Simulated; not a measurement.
# CaO: relaxation and set-up runs, part 4 of 4

The task: find the equilibrium structure of CaO, then run the references that a scan would need.

DFT PBE, scalar-relativistic, plane waves, PAW. The steps go on from the part before.

### Step 5. The clean substrate in the cell of the map

The COD cell was measured well above room temperature, so it is larger than a cold one.

input.yaml reads:

```yaml
crystal:
  lattice:
    - [3.4159757625, 0.0, 0.0]
    - [-1.7079878813, 2.9583217891, 0.0]
    - [0.0, 0.0, 20.8917418578]
  atoms:
    - { symbol: O, position: [0.3333333333, 0.6666666667, 0.191463212] }
    - { symbol: Ca, position: [0.6666666667, 0.3333333333, 0.2582152461] }
    - { symbol: O, position: [0.0, 0.0, 0.3489917583] }
    - { symbol: Ca, position: [0.3333333333, 0.6666666667, 0.3968908823] }
basis:
  ecutwfc: 420
kpoints:
  mp_grid: { grid: [9, 9, 1] }
hamiltonian:
  xc: pbe
scf:
  occupations: { method: gaussian, width: 0.05 }
output:
  forces: true
  eigenvalues: true
efield:
  axis: 3
  dipole_correction: true
  ramp_width: 0.04
```

Launch:

```console
$ dft run input.yaml --threads 1 --pin off --max-ram 3072MiB --backend cpu --events-out ev --progress --plain --runs-dir out
```

Standard output:

```text
Warning: RAYON_NUM_THREADS=1 ignored (pool sized by the plan → 1); use --threads N
Engine: dft, x86_64-unknown-linux-gnu
Pseudopotentials: kind: paw
Pseudopotential: O, paw, valence charge 6, recommended cutoff 420 eV (normal), O.paw
Pseudopotential: Ca, paw, valence charge 10, recommended cutoff 420 eV (normal), Ca.paw
Functional definition: PBE
  parameter kappa = 0.804
  parameter beta = 0.06672455060314922
  exchange = pbe_x(kappa = kappa, mu = beta*pi^2/3)
  correlation = pbe_c(beta = beta)
Crystal: 4 atoms, lattice volume = 211.123 Å³
Basis set: ecut = 420 eV, 4113 PW (Γ), exchange–correlation on 48×48×288 points (8 copies of the dense FFT grid, shifted against one another)
Bands: 20, of which v1, the nominal top of the filled ones, is band 16 counted from 1 (15 counted from 0)
Symmetry: 6 space group operations
Space group: P3m1 (ITA 156), of the structure as read, at distance tolerance 6.0e-5 Å
k-points: 12 of 81 (time reversal used)
Non-local potential: O, projectors of the file, l = 0: 2, l = 1: 2, l = 2: 1
Non-local potential: Ca, projectors of the file, l = 0: 3, l = 1: 2, l = 2: 2
PAW form: soft (Blöchl's): semilocal exchange-correlation on the pseudo side does not see the compensation charge
PAW one-centre angular grid: O, 110 points (default); XC on 64 Gauss nodes
PAW one-centre angular grid: Ca, 110 points (default); XC on 64 Gauss nodes
Initial density: superposition of atomic densities (neutral atoms: chi_scale 0, normalization atom), corrected by the library's trained network
Initial wavefunctions: pseudopotential atomic-orbital guess
Functional: x = pbe(κ = 0.804, μ = 0.2195149727645171), c = pbe(β = 0.06672455060314922)
SCF iter   1: F=—  HF=-4770.518971 eV  |F-HF|=—  |Δ(HF+E_count)|=         —  Δρ=1.38e-2  dr2=3.32e0  ethr=1.77e-3  p=0.284 e·Å  D=2.44e-1 V/Å  ΔV_dip=-5.09 eV  dr2_dipole=1.34e0  V_vac-E_F(+/−)=4.30/9.38 eV  ⟨swp⟩=15.6  Hψ=2109  notcnv=0
efield: sawtooth ramp at fractional position 0.7742 (placed from the atoms, in the widest stretch of the axis that holds none; the zero of the levels goes with the place), width 0.0400; the density the first Hamiltonian is built on has a dipole p = 0.284 e·Å; the dipole correction subtracts the counter field D = 2.44e-1 V/Å, which shifts the + side's vacuum level by -5.09 eV against the − side's; the planar-averaged density in the ramp window peaks in size at 3.0e-5 e/Å³
preconditioner: auto → LDOS  [metal: Δε(μ)=0.029 eV  Ē_g=6.749 eV  σ=0.050 eV  W_gap=0.31  n_scr=12 (ndim 8)  ℏωp=9.6 eV  f_vac=0.607  D(μ)=4.84/eV (n_scr^D=12)  β→1.0]
SCF iter   2: F=—  HF=-4770.630184 eV  |F-HF|=—  |Δ(HF+E_count)|=   1.11e-1  Δρ=2.03e-2  dr2=7.20e0  ethr=1.77e-3  p=0.356 e·Å  D=3.05e-1 V/Å  ΔV_dip=-6.38 eV  dr2_dipole=2.81e0  V_vac-E_F(+/−)=3.09/9.46 eV  ⟨swp⟩=2.2  Hψ=380  notcnv=0
SCF iter   3: F=—  HF=-4770.457659 eV  |F-HF|=—  |Δ(HF+E_count)|=   1.73e-1  Δρ=9.44e-3  dr2=1.50e0  ethr=1.77e-3  p=0.327 e·Å  D=2.80e-1 V/Å  ΔV_dip=-5.86 eV  dr2_dipole=5.89e-1  V_vac-E_F(+/−)=3.57/9.43 eV  ⟨swp⟩=2.2  Hψ=313  notcnv=0
SCF iter   4: F=—  HF=-4770.449634 eV  |F-HF|=—  |Δ(HF+E_count)|=   8.02e-3  Δρ=2.37e-3  dr2=9.66e-2  ethr=1.77e-3  p=0.304 e·Å  D=2.61e-1 V/Å  ΔV_dip=-5.44 eV  dr2_dipole=4.05e-2  V_vac-E_F(+/−)=3.95/9.39 eV  ⟨swp⟩=1.4  Hψ=327  notcnv=0
SCF iter   5: F=—  HF=-4770.447033 eV  |F-HF|=—  |Δ(HF+E_count)|=   2.60e-3  Δρ=2.11e-3  dr2=7.40e-2  ethr=3.02e-4  p=0.308 e·Å  D=2.64e-1 V/Å  ΔV_dip=-5.52 eV  dr2_dipole=3.07e-2  V_vac-E_F(+/−)=3.88/9.40 eV  ⟨swp⟩=1.4  Hψ=261  notcnv=0
SCF iter   6: F=—  HF=-4770.444036 eV  |F-HF|=—  |Δ(HF+E_count)|=   3.00e-3  Δρ=1.54e-3  dr2=3.73e-2  ethr=2.31e-4  p=0.314 e·Å  D=2.69e-1 V/Å  ΔV_dip=-5.62 eV  dr2_dipole=1.51e-2  V_vac-E_F(+/−)=3.78/9.40 eV  ⟨swp⟩=1.2  Hψ=243  notcnv=0
SCF iter   7: F=—  HF=-4770.442890 eV  |F-HF|=—  |Δ(HF+E_count)|=   1.15e-3  Δρ=8.93e-4  dr2=1.20e-2  ethr=1.16e-4  p=0.317 e·Å  D=2.72e-1 V/Å  ΔV_dip=-5.68 eV  dr2_dipole=4.83e-3  V_vac-E_F(+/−)=3.72/9.41 eV  ⟨swp⟩=1.0  Hψ=240  notcnv=0
SCF iter   8: F=—  HF=-4770.442573 eV  |F-HF|=—  |Δ(HF+E_count)|=   3.17e-4  Δρ=9.93e-5  dr2=2.46e-4  ethr=3.76e-5  p=0.320 e·Å  D=2.74e-1 V/Å  ΔV_dip=-5.72 eV  dr2_dipole=9.80e-5  V_vac-E_F(+/−)=3.68/9.41 eV  ⟨swp⟩=1.0  Hψ=240  notcnv=0
SCF iter   9: F=—  HF=-4770.442577 eV  |F-HF|=—  |Δ(HF+E_count)|=   4.05e-6  Δρ=1.07e-4  dr2=9.54e-5  ethr=7.69e-7  p=0.319 e·Å  D=2.74e-1 V/Å  ΔV_dip=-5.72 eV  dr2_dipole=3.49e-5  V_vac-E_F(+/−)=3.69/9.41 eV  ⟨swp⟩=1.7  Hψ=261  notcnv=0
SCF iter  10: F=—  HF=-4770.442583 eV  |F-HF|=—  |Δ(HF+E_count)|=   6.08e-6  Δρ=6.03e-5  dr2=2.40e-5  ethr=2.98e-7  p=0.319 e·Å  D=2.74e-1 V/Å  ΔV_dip=-5.72 eV  dr2_dipole=8.39e-6  V_vac-E_F(+/−)=3.68/9.40 eV  ⟨swp⟩=1.2  Hψ=243  notcnv=0
SCF iter  11: F=—  HF=-4770.442587 eV  |F-HF|=—  |Δ(HF+E_count)|=   3.58e-6  Δρ=6.00e-5  dr2=4.39e-5  ethr=7.51e-8  p=0.319 e·Å  D=2.74e-1 V/Å  ΔV_dip=-5.72 eV  dr2_dipole=1.69e-5  V_vac-E_F(+/−)=3.68/9.40 eV  ⟨swp⟩=1.4  Hψ=254  notcnv=0
SCF iter  12: F=—  HF=-4770.442586 eV  |F-HF|=—  |Δ(HF+E_count)|=   2.34e-7  Δρ=4.64e-6  dr2=1.90e-7  ethr=7.51e-8  p=0.320 e·Å  D=2.74e-1 V/Å  ΔV_dip=-5.72 eV  dr2_dipole=6.68e-8  V_vac-E_F(+/−)=3.68/9.40 eV  ⟨swp⟩=1.0  Hψ=240  notcnv=0
SCF iter  13: F=—  HF=-4770.442587 eV  |F-HF|=—  |Δ(HF+E_count)|=   2.67e-7  Δρ=7.92e-6  dr2=5.62e-7  ethr=3.13e-10  p=0.320 e·Å  D=2.74e-1 V/Å  ΔV_dip=-5.72 eV  dr2_dipole=1.90e-7  V_vac-E_F(+/−)=3.68/9.40 eV  ⟨swp⟩=9.5  Hψ=1180  notcnv=0
SCF iter  14: F=—  HF=-4770.442587 eV  |F-HF|=—  |Δ(HF+E_count)|=   2.35e-8  Δρ=8.86e-6  dr2=1.21e-6  ethr=5.95e-10  p=0.319 e·Å  D=2.74e-1 V/Å  ΔV_dip=-5.72 eV  dr2_dipole=4.95e-7  V_vac-E_F(+/−)=3.68/9.40 eV  ⟨swp⟩=2.0  Hψ=275  notcnv=0  recentre
SCF iter  15: F=-4770.442586 eV  HF=-4770.442587 eV  |F-HF|=4.36e-8  |Δ(HF+E_count)|=   2.21e-8  Δρ=2.35e-6  dr2=3.64e-8  ethr=3.13e-10  p=0.320 e·Å  D=2.74e-1 V/Å  ΔV_dip=-5.72 eV  dr2_dipole=1.08e-8  V_vac-E_F(+/−)=3.68/9.40 eV  ⟨swp⟩=2.8  Hψ=750  notcnv=0
SCF 1 converged in 15 iterations: F = -4770.442586 eV  dr2 = 3.64e-8
SCF converged after 15 iterations
Free energy (F): -4770.442586 eV
Harris-Foulkes:  -4770.442587 eV  (|F-HF|=4.36e-8)
Internal energy: -4770.434160 eV  (E = F + TS)
E sigma→0 (E₀):  -4770.438373 eV
Entropy (-TS):   -0.008426 eV (-2.107 meV/atom)
Fermi energy:    -2.086620 eV
Dipole field:    D = 0.273706 V/Å  (p = 0.319343 e·Å, saw-weighted, corrected)
Work function:   Φ+ = 3.6838 eV   Φ− = 9.4020 eV
Levels:          The Fermi level and band energies are counted from a zero that moves with the ramp; work functions are not
--- Per-component energies (eV) ---
  E_band       = -578.929924
  E_kinetic    = 904.605292
  E_local      = -18559.990103  (includes V_loc(G=0)·N_el)
  E_nonlocal   = 223.723359
  E_hartree    = 8792.369742
  E_xc         = -422.524396
  E_vxc        = -531.162869  (∫ρ·V_xc dr)
  E_paw        = -2031.401977  (= ΣΔE_a)
  E_vpaw       = -198.766885  (= ΣTr[D̂ρ^β])
  E_aug_tail   = 0.004682  (compensation charges beyond the density's cutoff)
  E_efield     = 0.043703  (sawtooth field / dipole correction)
  E_vefield    = -2.086225  (∫n·V_field dr)
  E_ewald      = 6322.735539
  E_smearing   = -0.008426  (= −TS)
  E_closure    = -0.000000  (closes the sum)
  Σ components = -4770.442586   (vs F -4770.442586, Δ=0.00e0)
--- Forces (eV/Å), atoms counted from 1 ---
  atom   1  O     -0.00000000     0.00000000     3.27733379
  atom   2  Ca     0.00000000     0.00000000    -3.27192470
  atom   3  O     -0.00000000    -0.00000000     0.00508116
  atom   4  Ca     0.00000000     0.00000000    -0.01046329
  max |Σ_I F_I| component: 2.69e-5 eV/Å
--- Band table (eV; the first three rows and the last of 12) ---
  k-point 0: bands = ["-43.3522", "-41.4292", "-24.7003", "-24.2107", "-24.2107", "-22.5579", "-22.2764", "-22.2764", "-20.2082", "-16.8266", "-7.0485", "-6.1749", "-6.1749", "-3.4567", "-2.7726", "-2.0266", "-2.0266", "0.0709", "1.5596", "1.6079"]
  k-point 1: bands = ["-43.3444", "-41.4226", "-24.6970", "-24.2891", "-24.2247", "-22.5366", "-22.3417", "-22.2881", "-20.1589", "-16.8072", "-6.9492", "-6.3397", "-6.1533", "-3.2108", "-2.7094", "-2.1694", "-2.0356", "0.2677", "1.1438", "1.5405"]
  k-point 2: bands = ["-43.3246", "-41.4059", "-24.7381", "-24.4223", "-24.2599", "-22.5185", "-22.4654", "-22.3174", "-20.0567", "-16.7608", "-6.7942", "-6.5543", "-6.1066", "-2.7458", "-2.5826", "-2.3623", "-2.0640", "0.1669", "1.1507", "1.3468"]
  k-point 11: bands = ["-43.2765", "-41.3654", "-24.9433", "-24.5415", "-24.3999", "-22.6597", "-22.5970", "-22.3549", "-19.8736", "-16.6585", "-6.7508", "-6.3114", "-6.2097", "-2.8935", "-2.4456", "-2.3223", "-0.9961", "-0.0926", "0.7387", "1.7114"]
```

It took 2.9 s on 1 thread of AMD EPYC 9R45 (Zen 5), shared host; peak memory 0.38 GiB.

This gives work function 3.68 eV (top face), 9.40 eV (bottom face); dipole along +c 0.319 e·Å per cell.

Plane-averaged electrostatic potential energy of an electron across the slab, counted from the Fermi level:

(z (Å), V (eV)): (0.00, 9.40), (0.29, 9.40), (0.58, 9.40), (0.87, 9.40), (1.16, 9.40), (1.45, 9.40), (1.74, 9.40), (2.03, 9.39), (2.32, 9.36), (2.61, 9.28), (2.90, 9.06), (3.19, 8.42), (3.48, 5.67), (3.77, 1.70), (4.06, -0.66), (4.35, -0.70), (4.64, -1.10), (4.93, -5.54), (5.22, -10.02), (5.51, -11.02), (5.80, -8.10), (6.09, -3.66), (6.38, -0.68), (6.67, -0.41), (6.96, -3.37), (7.25, -6.21), (7.54, -7.96), (7.83, -9.77), (8.12, -12.19), (8.41, -12.77), (8.70, -9.79), (9.00, -5.37), (9.29, -2.10), (9.58, -0.18), (9.87, 1.14), (10.16, 2.07), (10.45, 2.69), (10.74, 3.09), (11.03, 3.33), (11.32, 3.48), (11.61, 3.57), (11.90, 3.62), (12.19, 3.65), (12.48, 3.66), (12.77, 3.67), (13.06, 3.68), (13.35, 3.68), (13.64, 3.68), (13.93, 3.68), (14.22, 3.68)

### Step 6. Changing settings: xc revpbe, chi_scale 0.3

Changes to input.yaml since step 5:

```diff
@@ -15,5 +15,6 @@
 hamiltonian:
-  xc: pbe
+  xc: revpbe
 scf:
   occupations: { method: gaussian, width: 0.05 }
+  initial_density: { chi_scale: 0.3 }
 output:
```

Launch:

```console
$ dft run input.yaml --threads 1 --pin off --max-ram 3072MiB --backend cpu --events-out ev --progress --plain --runs-dir out
```

Standard output (excerpt; [...] marks lines left out):

```text
Warning: RAYON_NUM_THREADS=1 ignored (pool sized by the plan → 1); use --threads N
[...]
Pseudopotentials: kind: paw
Pseudopotential: O, paw, valence charge 6, recommended cutoff 420 eV (normal), O.paw
Pseudopotential: Ca, paw, valence charge 10, recommended cutoff 420 eV (normal), Ca.paw
Functional definition: revPBE
[...]
Crystal: 4 atoms, lattice volume = 211.123 Å³
[...]
  atom   1  O     -0.00000000     0.00000000     3.15628032
  atom   2  Ca     0.00000000     0.00000000    -3.28807729
  atom   3  O     -0.00000000    -0.00000000    -0.03445203
  atom   4  Ca     0.00000000     0.00000000     0.16648636
[...]
--- Band table (eV; the first three rows and the last of 12) ---
  k-point 0: bands = ["-43.3772", "-41.4676", "-24.6798", "-24.1943", "-24.1943", "-22.5466", "-22.2735", "-22.2735", "-20.2045", "-16.8073", "-6.9450", "-6.0911", "-6.0911", "-3.3431", "-2.6726", "-1.9263", "-1.9263", "0.2192", "1.6182", "1.7431"]
[...]
```

It took 12 s on 1 thread of AMD EPYC 9R45 (Zen 5), shared host; peak memory 0.38 GiB.

| run | ending | energy change | gap (eV) | force (eV/Å) | cycles | time |
| --- | --- | --- | --- | --- | --- | --- |
| step 5 | converged | - | 0.00 | 3.28 | 15 | 2.9 s |
| variant | converged | not comparable | 0.00 | 3.29 | 24 | 12 s |

Cost: 24 SCF cycles against 15, 12 s against 2.9 s.

### Step 7. Outcome

What follows sums up all 4 parts. Changes of volume or cell count from the first structure of part 1.

```
                                                               quantity                                                                      value
                                            relaxed cell (conventional)  a = 4.831 Å, b = 4.831 Å, c = 4.831 Å, α = 90.00°, β = 90.00°, γ = 90.00°
                                                   space group (0.01 Å)                                                            Fm-3m (No. 225)
                                                                 volume                                                              14.09 Å³/atom
formation energy (elements from runs with the same settings, not shown)                                                              -2.95 eV/atom
                                                        gap on the mesh                                                                    3.66 eV
             step 6, run with xc revpbe, chi_scale 0.3 (against step 5)                                                                  converged
```

The relaxed volume is 4.1 % smaller than at the start. Against the measured lattice constant a of CaO, 4.8105 Å (a printed reference work, textbook), the calculated 4.831 Å is off by +0.4 %. That is the cell relaxed with PBE, without thermal expansion or zero-point motion. The final runs have no spin polarisation, so no magnetic state was tried and one may lie lower.

The gaps are Kohn-Sham values of a semilocal functional, not quasiparticle or optical gaps. Such gaps usually fall short of the measured ones.
